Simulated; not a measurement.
# Ytterbium, fcc: B3LYP after BLYP

How do the levels change when part of the exchange is made exact, and what does it cost? Spin polarisation is left out. The geometry was relaxed under BLYP beforehand and is kept. Exact exchange is dear, so the k-mesh is coarse, and BLYP is run on the same mesh for comparison.

Method: DFT, plane waves (420 eV) with PBE-made PAW files, scalar-relativistic; functionals as named at each step.

## Step 1: The system as given

It takes space group Fm-3m (No. 225, cubic). The conventional cell has a = 5.304 Å, b = 5.304 Å, c = 5.304 Å, α = 90.00°, β = 90.00°, γ = 90.00°. Yb (site symmetry m-3m) is surrounded by 12 Yb at 3.75 Å.

Structure file:

```cif
data_structure
_symmetry_space_group_name_H-M 'Fm-3m'
_symmetry_Int_Tables_number 225
_cell_length_a 5.3041
_cell_length_b 5.3041
_cell_length_c 5.3041
_cell_angle_alpha 90.000
_cell_angle_beta 90.000
_cell_angle_gamma 90.000
_cell_volume 149.22
loop_
_atom_site_label
_atom_site_type_symbol
_atom_site_symmetry_multiplicity
_atom_site_Wyckoff_symbol
_atom_site_fract_x
_atom_site_fract_y
_atom_site_fract_z
_atom_site_occupancy
Yb1 Yb 4 a 0.00000 0.00000 0.00000 1
```

## Step 2: BLYP, coarse mesh

The run with BLYP.

The input, input.yaml:

```yaml
crystal:
  lattice:
    - [0.0, 2.6520510352, 2.6520510352]
    - [2.6520510352, 0.0, 2.6520510352]
    - [2.6520510352, 2.6520510352, 0.0]
  atoms:
    - { symbol: Yb, position: [0.0, 0.0, 0.0] }
hamiltonian:
  xc: blyp
  pseudopotentials:
    kind: paw
    paw:
      Yb: "pseudopotentials/Yb.paw"
basis:
  ecutwfc: 420
  fft_grid_basis: typed
kpoints:
  mp_grid: { grid: [5, 5, 5], shift: [0, 0, 0] }
magnetization:
  spin_polarized: false
scf:
  occupations: { method: fermi_dirac, width: 0.1 }
```

## Step 3: B3LYP, coarse mesh

The run with B3LYP.

Edit input.yaml of step 2 so:

```diff
@@ -8,3 +8,3 @@
 hamiltonian:
-  xc: blyp
+  xc: b3lyp
   pseudopotentials:
```

(Steps that only read results are left out.)

**Question.** What will these runs give? Wanted: BLYP: gap; B3LYP: gap.

As calculated:

| quantity | value |
| --- | --- |
| BLYP: gap | none (levels filled in part) |
| B3LYP: gap | none (levels filled in part) |
| B3LYP: SCF cycles, exchange loops | 28, 3 |
| B3LYP: CPU time over that of BLYP | 18 |

Neither BLYP nor B3LYP shows a clean gap on this mesh. The hybrid took 18 times as much CPU time as BLYP on the same settings. The exchange operator of B3LYP was renewed in 3 outer loops. The cell taken over is 10 % smaller than the measured one (41.28 Å³/atom, COD), which weighs on all values here. The total energies in the logs cannot be compared from one functional to another.

**Sources of the measured values.**

The values below are for the bulk metal and come from reference works; they serve as general checks rather than fine tests. The cubic lattice constant is 5.4848 Å at 297 K [1] and 5.481 Å at room temperature [2], a difference of 0.004 Å. Thermal expansion makes the room-temperature cell larger than a static one by roughly 0.03 Å, far more than that difference. The density is given as 6.972 g/cm³ [3], 6.977 g/cm³ [4] and 6.98 g/cm³ [5], in keeping with these cells.

The enthalpy of atomization at 298 K is 152.009 kJ/mol [7] or 152.1 kJ/mol [10]. The standard entropy at 298 K is 59.831 J/(mol K) [7], 59.9 J/(mol K) [8] or 14.31 cal/(mol K) [6]; in common units the three agree within 0.1 J/(mol K). The first carries the label alpha [7], a name now usually kept for the hexagonal low-temperature form, but the cubic form is the stable one at 298 K, so the value probably belongs to it. The heat capacity at constant pressure is 6.39 cal/(mol K) at 298.15 K [6]. The change from the β phase to the body-centred cubic γ phase, which takes place on heating to roughly 800 °C, absorbs 1.75 kJ/mol [8].

Two sublimation enthalpies need care. The value of 36.479 kcal/mol at 0 K [6] probably belongs to the hexagonal phase, which is stable at low temperature, although it lies within 1 kJ/mol of the atomization enthalpies above. The value of 155.6 kJ/mol [9] is about 3.5 kJ/mol higher than the atomization enthalpies above; the compilations differ here, and the choice between them stays open.

Sources

[1] a printed reference work, on crystal structure data of rare earth metals
[2] a printed reference work, on close-packed crystal structures of the elements
[3] a printed reference work, on nodularising agents and rare earths for cast iron
[4] a printed reference work, on physical and magnetic constants of rare-earth metals
[5] a printed reference work, on magnetic properties of rare earth metals
[6] a printed reference work, on thermochemical properties of inorganic compounds and elements
[7] a printed reference work, on thermochemical data of inorganic substances
[8] a printed reference work, on thermodynamic properties of rare-earth metals
[9] a printed reference work, on thermodynamic data of lanthanide elements and compounds
[10] a printed reference work, on atomization energies and heats of formation in teaching

Time and hardware: of two timed runs behind this, the shorter needed 0.35 s of wall time and the longer 3.5 s, on 4 threads (processor not recorded). The program was a development build.
